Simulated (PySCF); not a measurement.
**HI: fields and orbitals**

For HI, the scripts below analyse its density (charges, bond critical points, surface potential), see where an electron leaves and enters and measure its response to a uniform field.

The runs use PySCF 2.14.0; levels as typed in each script, gas phase, geometry from GFN2-xTB.

## Step 1: The starting structure

2 atoms, charge 0, spin multiplicity 1.

Bond lengths: I1–H2 1.571 Å.

Geometry (Å):

```xyz
2

I     0.02910    0.00000    0.00000
H    -1.54231    0.00000    0.00000
```

## Step 2: Density, bond paths and surface potential (PBE0/def2-tzvp)

input.py reads:

```python
import numpy as np
from pyscf import gto, scf, dft
from pyscf.scf import atom_ks, atom_hf
from scipy.linalg import block_diag

def solve(mol, dm0=None, hcore=None):
    mf = (dft.UKS if mol.spin else dft.RKS)(mol, xc='pbe0')
    mf.grids.level = 3
    mf = mf.density_fit(auxbasis='def2-universal-jkfit')
    mf.conv_tol, mf.max_cycle = 1e-8, 80
    if hcore is not None:
        mf.get_hcore = lambda *args: hcore
    mf.kernel(dm0)
    if not mf.converged:
        mf = mf.newton().run(mf.mo_coeff, mf.mo_occ, max_cycle=30)
    assert mf.converged, 'SCF not converged'
    return mf

mol = gto.M(atom='''
I      0.02910     0.00000     0.00000
H     -1.54231     0.00000     0.00000
''', basis='def2-tzvp', ecp={'I': 'def2-tzvp'}, charge=0, spin=0, verbose=4)
mf = solve(mol)
mf.analyze()
# spherically averaged free atoms, for the promolecule
atom_ks.AtomSphAverageRKS.init_guess_by_vsap = lambda self, mol=None: self.init_guess_by_minao(mol)  # core potentials
atm = atom_ks.get_atm_nrks(mol, xc='pbe0')
pro = block_diag(*[(atm[a[0]][2] * atm[a[0]][3]) @ atm[a[0]][2].T for a in mol._atom])
np.savez('result.npz', e=mf.e_tot, c=mf.mo_coeff, occ=mf.mo_occ, eps=mf.mo_energy, pro=pro, dip=mf.dip_moment(verbose=0), s2=mf.spin_square()[0])
```

The run is started by

```console
$ OMP_NUM_THREADS=1 python input.py
```

## Step 4: Removing and adding an electron (PBE0/def2-tzvp)

Edit input.py of step 2 so:

```diff
@@ -23,3 +23,12 @@
 mf = solve(mol)
-mf.analyze()
+out = dict(e0=mf.e_tot, dm0=mf.make_rdm1(), c=mf.mo_coeff, occ=mf.mo_occ, eps=mf.mo_energy)
+for name, dq, spin in [('cation', 1, 1)]:
+    ion = mol.copy().set(charge=mol.charge + dq, spin=spin).build()
+    mi = solve(ion)
+    if spin and dq > 0 and mol.nao < 130:
+        c, _, stable, _ = mi.stability(return_status=True)
+        if not stable:
+            mi = solve(ion, mi.make_rdm1(c, mi.mo_occ))
+    print(name, 'vertical energy change / eV', (mi.e_tot - mf.e_tot) * 27.211386)
+    out.update({'e_' + name: mi.e_tot, 'dm_' + name: mi.make_rdm1(), 's2_' + name: mi.spin_square()[0], 'eps_' + name: mi.mo_energy, 'occ_' + name: mi.mo_occ})
 # spherically averaged free atoms, for the promolecule
@@ -28,2 +37,2 @@
 pro = block_diag(*[(atm[a[0]][2] * atm[a[0]][3]) @ atm[a[0]][2].T for a in mol._atom])
-np.savez('result.npz', e=mf.e_tot, c=mf.mo_coeff, occ=mf.mo_occ, eps=mf.mo_energy, pro=pro, dip=mf.dip_moment(verbose=0), s2=mf.spin_square()[0])
+np.savez('result.npz', pro=pro, **out)
```

## Step 5: Response to an electric field (PBE0/def2-tzvp)

input.py reads:

```python
import numpy as np
from pyscf import gto, scf, dft
from pyscf.scf import atom_ks, atom_hf
from scipy.linalg import block_diag

def solve(mol, dm0=None, hcore=None):
    mf = (dft.UKS if mol.spin else dft.RKS)(mol, xc='pbe0')
    mf.grids.level = 3
    mf = mf.density_fit(auxbasis='def2-universal-jkfit')
    mf.conv_tol, mf.max_cycle = 1e-8, 80
    if hcore is not None:
        mf.get_hcore = lambda *args: hcore
    mf.kernel(dm0)
    if not mf.converged:
        mf = mf.newton().run(mf.mo_coeff, mf.mo_occ, max_cycle=30)
    assert mf.converged, 'SCF not converged'
    return mf

mol = gto.M(atom='''
I      0.02910     0.00000     0.00000
H     -1.54231     0.00000     0.00000
''', basis='def2-tzvp', ecp={'I': 'def2-tzvp'}, charge=0, spin=0, verbose=4)
field = np.array([0.004, 0.0, 0.0])  # atomic units
mol.set_common_orig(mol.atom_charges() @ mol.atom_coords() / mol.atom_charges().sum())
mf = solve(mol)
out = dict(dm0=mf.make_rdm1(), d0=mf.dip_moment(unit='AU'), e0=mf.e_tot)
for name, sign in (('p', 1), ('m', -1)):
    h = mf.get_hcore() + sign * np.einsum('x,xij->ij', field, mol.intor('int1e_r'))
    mi = solve(mol, mf.make_rdm1(), h)
    out.update({'dm' + name: mi.make_rdm1(), 'd' + name: mi.dip_moment(unit='AU'), 'e' + name: mi.e_tot})
# spherically averaged free atoms, for the promolecule
atom_ks.AtomSphAverageRKS.init_guess_by_vsap = lambda self, mol=None: self.init_guess_by_minao(mol)  # core potentials
atm = atom_ks.get_atm_nrks(mol, xc='pbe0')
pro = block_diag(*[(atm[a[0]][2] * atm[a[0]][3]) @ atm[a[0]][2].T for a in mol._atom])
np.savez('result.npz', pro=pro, **out)
```

(Steps that only read results are left out.)

What does the calculation give? Wanted: dipole moment; HOMO, LUMO; polarisability along the field.

As calculated:

| quantity | value |
| --- | --- |
| dipole moment (PBE0/def2-tzvp) | 0.51 D |
| HOMO, LUMO (PBE0/def2-tzvp) | -7.94, -0.57 eV |
| polarisability along the field (PBE0/def2-tzvp) | 31.5 bohr³ |

At PBE0/def2-tzvp: The highest Hirshfeld charge is on H2 (+0.04 e), the lowest on I1 (−0.04 e). Measured dipole moment of HI: 0.448 D (NIST CCCBDB Release 22 (SRD 101), experimental dipoles). This calculation gives 0.51 D (+0.06 D). The geometry is from GFN2-xTB, and vibration is left out. The geometry was not optimised at these levels.

**Sources of the measured values.**

Hydrogen iodide is a heteronuclear diatomic molecule, described here as a gas by values taken from reference works.

The equilibrium H–I distance from microwave spectroscopy is $1.6090$ Å [9]. Other compilations give $1.608$ Å for the vapour [8] and $1.61$ Å, the latter resting mainly on molecular spectroscopy [7].

Infrared spectroscopy of the vapour places the H–I stretch at $2230\ \mathrm{cm^{-1}}$ [8]. The harmonic stretching constant, from a compilation of 1950, is $2309.53\ \mathrm{cm^{-1}}$ [15]. These are different quantities: anharmonicity puts the observed transition about $80\ \mathrm{cm^{-1}}$ below the harmonic constant, and it is the latter that corresponds to a frequency obtained from the curvature of the potential at its minimum.

For dissociation into gaseous hydrogen and iodine atoms at $298$ K, compiled thermochemical data give $71.3\ \mathrm{kcal\,mol^{-1}}$ [1]. A bond enthalpy at the same temperature, compiled from spectroscopic or mass-spectrometric work, is $71.4 \pm 0.2\ \mathrm{kcal\,mol^{-1}}$ [2], and a further tabulated bond energy is $70.5\ \mathrm{kcal\,mol^{-1}}$ [3]. Relative to a static well depth computed without spin–orbit coupling, the dissociation enthalpy at $298$ K is lowered by roughly $7\ \mathrm{kcal\,mol^{-1}}$ through the spin–orbit stabilisation of the free iodine atom and by roughly $3\ \mathrm{kcal\,mol^{-1}}$ through zero-point motion, while thermal terms raise it by roughly $1\ \mathrm{kcal\,mol^{-1}}$.

The enthalpy of formation of the gas from the elements, with solid iodine as the reference state, is positive. Values at $298$ K are $25.94\ \mathrm{kJ\,mol^{-1}}$ [4] and $25.9\ \mathrm{kJ\,mol^{-1}}$ [5]; another compilation gives a standard value of $26.50 \pm 0.1\ \mathrm{kJ\,mol^{-1}}$ [6]. The difference of about $0.6\ \mathrm{kJ\,mol^{-1}}$ exceeds the uncertainty quoted with the last figure, which is the one to prefer; the two lower values are outdated.

The electric dipole moment is small, with listed magnitudes of $0.45$ D [10] and $0.44$ D [12]. A value in SI units, $1.47 \times 10^{-30}\ \mathrm{C\,m}$ [11], also corresponds to $0.44$ D.

The mean polarisability, expressed as a volume, is $5.45$ Å$^3$ in one compilation [11] and $5.40$ Å$^3$ in an older one [13]. Molar refraction gives $5.12$ Å$^3$ [14], an older value that is somewhat low.

In the deuterated molecule DI, the nuclear quadrupole coupling of $^{127}\mathrm{I}$ has an absolute value of $1823$ MHz [16].

Sources

[1] a printed reference work, on bond dissociation energies of gaseous molecules
[2] a printed reference work, on ionic radii and diatomic bond strengths tables
[3] a printed reference work, on bond properties of heteronuclear diatomic molecules
[4] a printed reference work, on standard thermodynamic data of elements and compounds
[5] a printed reference work, on standard enthalpies of formation of common compounds
[6] a printed reference work, on standard thermodynamic data of inorganic substances
[7] a printed reference work, on bond energies and bond lengths of simple molecules
[8] a printed reference work, on XH stretching frequencies of simple hydrides
[9] a printed reference work, on bond lengths and angles of gas-phase inorganic molecules
[10] a printed reference work, on molecular shape, bond polarity and dipole moments
[11] a printed reference work, on molecular dipole moments, polarizabilities and electron affinities
[12] a printed reference work, on bond lengths and dipole moments of small molecules
[13] a printed reference work, on heats of formation and intermolecular forces of molecules
[14] a printed reference work, on dipole moments and polarizabilities of small molecules
[15] a printed reference work, on vibrational spectra and constants of diatomic molecules
[16] a printed reference work, on nuclear quadrupole coupling in diatomic halides

NIST CCCBDB Release 22 (SRD 101), experimental dipoles reports, for the gas of HI: dipole moment 0.448 D.

Time and hardware: 3 timed runs behind this (inputs of 2 atoms) needed 4.8 to 21 s of wall time each, on one thread of Arm Neoverse N1. The hosts were shared with other jobs.
